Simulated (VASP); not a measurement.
# AlP (F-43m) in VASP: single point with PBE0

Aim: the single point of AlP with PBE0.

Program: VASP 6.6.1. These are calculated values, not measurements. Logs are shortened: lines on timing, memory, paths and dates and some standing lists are left out, and cuts for length are marked.

**The experiment to reproduce.**

From a printed reference work, data compilation, for a bulk crystal of AlP at 4.2 K: band gap 2.505 eV (indirect).

The results are compared with them further down.

## (1) The cell of the first run

It takes space group F-43m (No. 216, cubic). The conventional cell has a = 5.451 Å, b = 5.451 Å, c = 5.451 Å, α = 90.00°, β = 90.00°, γ = 90.00°. P (site symmetry -43m) has 4 Al at 2.36 Å within 3.1 Å. Within 3.1 Å of Al (site symmetry -43m) lie 4 P at 2.36 Å.

## (2) Single point, PBE0

Contents of POSCAR:

```
AlP
1.0
    0.0000000000      2.7255000000      2.7255000000
    2.7255000000      0.0000000000      2.7255000000
    2.7255000000      2.7255000000      0.0000000000
P Al
1 1
Direct
    0.7500000000      0.7500000000      0.7500000000
    0.0000000000      0.0000000000      0.0000000000
```

Contents of INCAR.step1:

```
ALGO = Normal ; EDIFF = 1E-5
ENCUT = 400 ; GGA = PE
GGA_COMPAT = F ; ISIF = 2
ISMEAR = -1 ; LASPH = T
LCHARG = F ; LREAL = F
LUSENCCL = F ; LWAVE = T
NBANDS = 11 ; NELM = 120
PREC = Accurate ; SIGMA = 0.02
```

Contents of INCAR.step2:

```
AEXX = 0.25 ; ALGO = Normal
EDIFF = 1E-6 ; ENCUT = 400
GGA = PE ; GGA_COMPAT = F
ISIF = 2 ; ISMEAR = -1
ISTART = 1 ; LASPH = T
LCHARG = F ; LHFCALC = T
LREAL = F ; LUSENCCL = F
LWAVE = F ; NBANDS = 11
NELM = 120 ; PREC = Accurate
PRECFOCK = Normal ; SIGMA = 0.02
```

Contents of KPOINTS:

```
k-points
0
Gamma
  8 8 8
```

Potentials or basis: VASP PAW PBE potentials, release 64 (P, Al).

Launch:

```bash
$ cat potpaw_PBE.64/P/POTCAR potpaw_PBE.64/Al/POTCAR > POTCAR
$ cp INCAR.step1 INCAR
$ mpirun -np 1 vasp_std > vasp.out
$ cp INCAR.step2 INCAR
$ mpirun -np 1 vasp_std > vasp.out
```

OUTCAR:

```text
AEXX = 0.25
   EDIFF = 1E-6
   ENCUT = 400
   GGA = PE
   ISIF = 2
   ISMEAR = -1
   ISTART = 1
   LASPH = T
   LHFCALC = T
   LREAL = F
   NELM = 120
   PREC = Accurate
   PRECFOCK = Normal

 ion  position               nearest neighbor table
   1  0.750  0.750  0.750-   2 2.36   2 2.36   2 2.36   2 2.36
   2  0.000  0.000  0.000-   1 2.36   1 2.36   1 2.36   1 2.36

  LATTYP: Found a face centered cubic cell.
 ALAT       =     5.4510000000

  Lattice vectors:

 A1 = (   0.0000000000,   2.7255000000,   2.7255000000)
 A2 = (   2.7255000000,   0.0000000000,   2.7255000000)
 A3 = (   2.7255000000,   2.7255000000,   0.0000000000)

Analysis of symmetry for initial positions (statically):
=====================================================================
 Subroutine PRICEL returns:
 Original cell was already a primitive cell.

 Routine SETGRP: Setting up the symmetry group for a
 face centered cubic supercell.

 Subroutine GETGRP returns: Found 24 space group operations
 (whereof 24 operations were pure point group operations)
 out of a pool of 48 trial point group operations.

The static configuration has the point symmetry T_d .

Analysis of symmetry for dynamics (positions and initial velocities):
=====================================================================
 Subroutine PRICEL returns:
 Original cell was already a primitive cell.

 Routine SETGRP: Setting up the symmetry group for a
 face centered cubic supercell.

 Subroutine GETGRP returns: Found 24 space group operations
 (whereof 24 operations were pure point group operations)
 out of a pool of 48 trial point group operations.

The dynamic configuration has the point symmetry T_d .

 Subroutine INISYM returns: Found 24 space group operations
 (whereof 24 operations are pure point group operations),
 and found     1 'primitive' translations

----------------------------------------------------------------------------------------

                                     Primitive cell

  volume of cell :      40.4919

  direct lattice vectors                    reciprocal lattice vectors
     0.000000000  2.725500000  2.725500000    -0.183452578  0.183452578  0.183452578
     2.725500000  0.000000000  2.725500000     0.183452578 -0.183452578  0.183452578
     2.725500000  2.725500000  0.000000000     0.183452578  0.183452578 -0.183452578

  length of vectors
     3.854439064  3.854439064  3.854439064     0.317749185  0.317749185  0.317749185

  position of ions in fractional coordinates (direct lattice)
     0.750000000  0.750000000  0.750000000
     0.000000000  0.000000000  0.000000000

  ion indices of the primitive-cell ions
   primitive index   ion index
                 1           1
                 2           2

----------------------------------------------------------------------------------------

 KPOINTS: k-points

Automatic generation of k-mesh.
 Grid dimensions read from file:
 generate k-points for:    8    8    8

 Generating k-lattice:

  Cartesian coordinates                     Fractional coordinates (reciprocal lattice)
    -0.022931572  0.022931572  0.022931572     0.125000000  0.000000000  0.000000000
     0.022931572 -0.022931572  0.022931572     0.000000000  0.125000000  0.000000000
     0.022931572  0.022931572 -0.022931572     0.000000000  0.000000000  0.125000000

  Length of vectors
     0.039718648  0.039718648  0.039718648

  Shift w.r.t. Gamma in fractional coordinates (k-lattice)
     0.000000000  0.000000000  0.000000000

 Subroutine IBZKPT returns following result:
 ===========================================

 Found     29 irreducible k-points:

 Following reciprocal coordinates:
            Coordinates               Weight
  0.000000  0.000000  0.000000      1.000000
  0.125000  0.000000  0.000000      8.000000
  0.250000  0.000000  0.000000      8.000000
  0.375000  0.000000  0.000000      8.000000
  0.500000  0.000000  0.000000      4.000000
  0.125000  0.125000  0.000000      6.000000
[... 16 lines left out ...]
  0.500000  0.250000  0.125000     48.000000
 -0.375000  0.250000  0.125000     24.000000
 [... further k-points ...]
   k-points           NKPTS =     29   k-points in BZ     NKDIM =    512   number of bands    NBANDS=     11
   number of dos      NEDOS =    301   number of ions     NIONS =      2
   total plane-waves  NPLWV =  21952
   dimension x,y,z NGX =    28 NGY =   28 NGZ =   28
   dimension x,y,z NGXF=    56 NGYF=   56 NGZF=   56
   ions per type =               1   1
   NGX,Y,Z   is equivalent  to a cutoff of  12.08, 12.08, 12.08 a.u.
   NGXF,Y,Z  is equivalent  to a cutoff of  24.15, 24.15, 24.15 a.u.
 SYSTEM =  unknown system
   PREC   = accura    normal or accurate (medium, high low for compatibility)
   ISTART =      1    job   : 0-new  1-cont  2-samecut
   ICHARG =      0    charge: 1-file 2-atom 10-const
   ISPIN  =      1    spin polarized calculation?
   LNONCOLLINEAR =      F non collinear calculations
   LSORBIT =      F    spin-orbit coupling
   LASPH  =      T    aspherical Exc in radial PAW
   ENCUT  =  400.0 eV  29.40 Ry    5.42 a.u.   6.29  6.29  6.29*2*pi/ulx,y,z
   NELM   =    120;   NELMIN=  2; NELMDL=  0     # of ELM steps
   EDIFF  = 0.1E-05   stopping-criterion for ELM
   LREAL  =      F    real-space projection
   EDIFFG = 0.1E-04   stopping-criterion for IOM
   NSW    =      0    number of steps for IOM
   IBRION =     -1    ionic relax: 0-MD 1-quasi-New 2-CG
   NFREE  =      0    steps in history (QN), initial steepest desc. (CG)
   ISIF   =      2    stress and relaxation
   ISYM   =      3    0-nonsym 1-usesym 2-fastsym
   POTIM  = 0.5000    time-step for ionic-motion
   TEBEG  =    0.0;   TEEND  =   0.0 temperature during run
   PSTRESS=    0.0 pullay stress
   NELECT =       8.0000    total number of electrons
   NUPDOWN=      -1.0000    fix difference up-down
   EMIN   =  10.00;   EMAX   =-10.00  energy-range for DOS
   EFERMI =   0.00;   METHOD = LEGACY
   ISMEAR =    -1;   SIGMA  =   0.02  broadening in eV -4-tet -1-fermi 0-gaus
   EFERMI_NEDOS =   21; number of points for ismear=-14 and -15
   IALGO  =     38    algorithm
   IMIX   =      1    mixing-type and parameters
     AMIX     =   0.40;   BMIX     =  1.00
     AMIX_MAG =   1.60;   BMIX_MAG =  1.00
  volume/ion in A,a.u.               =      20.25       136.63
  Fermi-wavevector in a.u.,A,eV,Ry     =   0.953488  1.801831 12.369596  0.909140
  Thomas-Fermi vector in A             =   2.082148
   LORBIT       =      0    0 simple, 1 ext, 2 COOP (PROOUT), +10 PAW based schemes
   GGA     = PE    functional components
   LHFCALC =     T    Hartree Fock is set to
   PRECFOCK=normal    Normal, Fast or Accurate (Low or Medium for compatibility)
   ENCUT4O =  -1.0   cutoff for four orbital integrals eV
   NKREDX  =     1    reduce k-point grid by
   NKREDY  =     1    reduce k-point grid by
   NKREDZ  =     1    reduce k-point grid by
   AEXX    =    0.2500 exact exchange contribution
   HFSCREEN=    0.0000 screening length (either q_TF or 0.3 A-1)
   HFSCREENC=   0.0000 screening length for correlation (either q_TF or 0.3 A-1)
   ENCUTFOCK=  -1.0 apply spherical cutoff to Coloumb kernel
   IVDW    =     0    specifies the selected vdW correction
   LEPSILON=     F    determine dielectric tensor
   LRPA    =     F    only Hartree local field effects (RPA)
 non-spin polarized calculation
  energy-cutoff  :      400.00
  volume of cell :       40.49
 maximum number of plane-waves:       754
 NGX is ok and might be reduce to    28
  NGX = 20; NGY = 20; NGZ = 20

 number of electron       8.0000000 magnetization

 Free energy of the ion-electron system (eV)
  ---------------------------------------------------
  ext. energy  EPLUGINS =         0.00000000
  ---------------------------------------------------
  free energy    TOTEN  =       -12.90267643 eV

  energy without entropy =      -12.90267643  energy(sigma->0) =      -12.90267643

 E-fermi :   4.1775     XC(G=0):  -7.3125

 val. band max:        3.7927750249   @ k =   0.0000   0.0000   0.0000
 cond. band min:       6.7318244203   @ k =   0.5000   0.5000   0.0000
 fundamental gap:      2.9390493953
 Fermi energy:         4.1774980717

 k-point     1 :       0.0000    0.0000    0.0000
  band No.  band energies     occupation
      1      -9.0959      2.00000
      2       3.7928      2.00000
      3       3.7928      2.00000
      4       3.7928      2.00000
      5       8.7411      0.00000
      6      10.0054      0.00000
      7      10.0054      0.00000
      8      10.0054      0.00000
      9      14.5609      0.00000
     10      14.5609      0.00000
     11      15.9171      0.00000

 k-point     2 :       0.1250    0.0000    0.0000
  band No.  band energies     occupation
      1      -8.9037      2.00000
      2       2.4684      2.00000
      3       3.6296      2.00000
      4       3.6296      2.00000
      5       9.1415      0.00000
      6      10.3177      0.00000
      7      10.3177      0.00000
      8      10.5817      0.00000
      9      14.0127      0.00000
     10      14.0127      0.00000
     11      16.5740      0.00000

 k-point     3 :       0.2500    0.0000    0.0000
  band No.  band energies     occupation
      1      -8.3615      2.00000
      2       0.2612      2.00000
      3       3.2998      2.00000
      4       3.2998      2.00000
      5       8.7058      0.00000
      6      10.6457      0.00000
      7      10.6457      0.00000
      8      12.5776      0.00000
      9      13.9934      0.00000
     10      13.9934      0.00000
     11      15.9746      0.00000
[... 267 lines left out ...]
 k-point    23 :       0.5000    0.2500    0.1250
  band No.  band energies     occupation
      1      -7.2303      2.00000
      2      -1.3686      2.00000
      3       1.0588      2.00000
      4       2.3551      2.00000
      5       9.3249      0.00000
      6      10.2408      0.00000
      7      11.6054      0.00000
      8      12.7602      0.00000
      9      15.2852      0.00000
     10      17.2367      0.00000
     11      18.6723      0.00000

 k-point    24 :      -0.3750    0.2500    0.1250
  band No.  band energies     occupation
      1      -6.8610      2.00000
      2      -2.0086      2.00000
      3       0.9096      2.00000
      4       2.1449      2.00000
      5       9.3215      0.00000
      6       9.9488      0.00000
      7      12.5375      0.00000
      8      13.3851      0.00000
      9      14.7878      0.00000
     10      17.2911      0.00000
     11      18.7192      0.00000

 [... further k-points ...]

------------------------ aborting loop because EDIFF is reached ----------------------------------------

  FORCE on cell =-STRESS in cart. coord.  units (eV):
  Direction    XX          YY          ZZ          XY          YZ          ZX
  --------------------------------------------------------------------------------------
  -------------------------------------------------------------------------------------
  Total        0.2245001      0.2245001      0.2245001     -0.0000000     -0.0000000     -0.0000000
  in kB        8.8829779      8.8829779      8.8829779     -0.0000000     -0.0000000     -0.0000000
  external PRESSURE =       8.8829779 kB  Pullay stress =       0.0000000 kB

 VOLUME and BASIS-vectors are now :
 -----------------------------------------------------------------------------
  energy-cutoff  :      400.00
  volume of cell :       40.49
      direct lattice vectors                 reciprocal lattice vectors
     0.000000000  2.725500000  2.725500000    -0.183452578  0.183452578  0.183452578
     2.725500000  0.000000000  2.725500000     0.183452578 -0.183452578  0.183452578
     2.725500000  2.725500000  0.000000000     0.183452578  0.183452578 -0.183452578

 POSITION                                       TOTAL-FORCE (eV/Angst)
 -----------------------------------------------------------------------------------
      4.08825      4.08825      4.08825         0.000000      0.000000      0.000000
      0.00000      0.00000      0.00000        -0.000000     -0.000000     -0.000000
 -----------------------------------------------------------------------------------
    total drift:                               -0.000000      0.000000     -0.000000

  FREE ENERGIE OF THE ION-ELECTRON SYSTEM (eV)
  ---------------------------------------------------
  free  energy   TOTEN  =       -12.9026764332 eV

  energy  without entropy=      -12.9026764332  energy(sigma->0) =      -12.90267643
```

It took 39 min on 1 × NVIDIA H100 80GB with 1 thread of AMD EPYC 7R13 (Zen 3), shared host; peak memory 1.2 GiB.

Results:

| Quantity | Value |
| --- | --- |
| Free energy | -12.9027 eV |
| Pressure | 0.9 GPa |
| Band gap on the k mesh | 2.94 eV (least direct gap 4.95 eV) |

Caveat: the PAW data sets were made with another functional, which shifts forces and pressure a little.

## (3) Comparison with measurements

Step 2. Measured gap of AlP: 2.505 eV (indirect; 4.2 K; a printed reference work, data compilation). This calculation gives 2.94 eV (+0.43 eV). The value is that of PBE0 on a finite k mesh, which can miss the band edges, without temperature or zero-point motion.
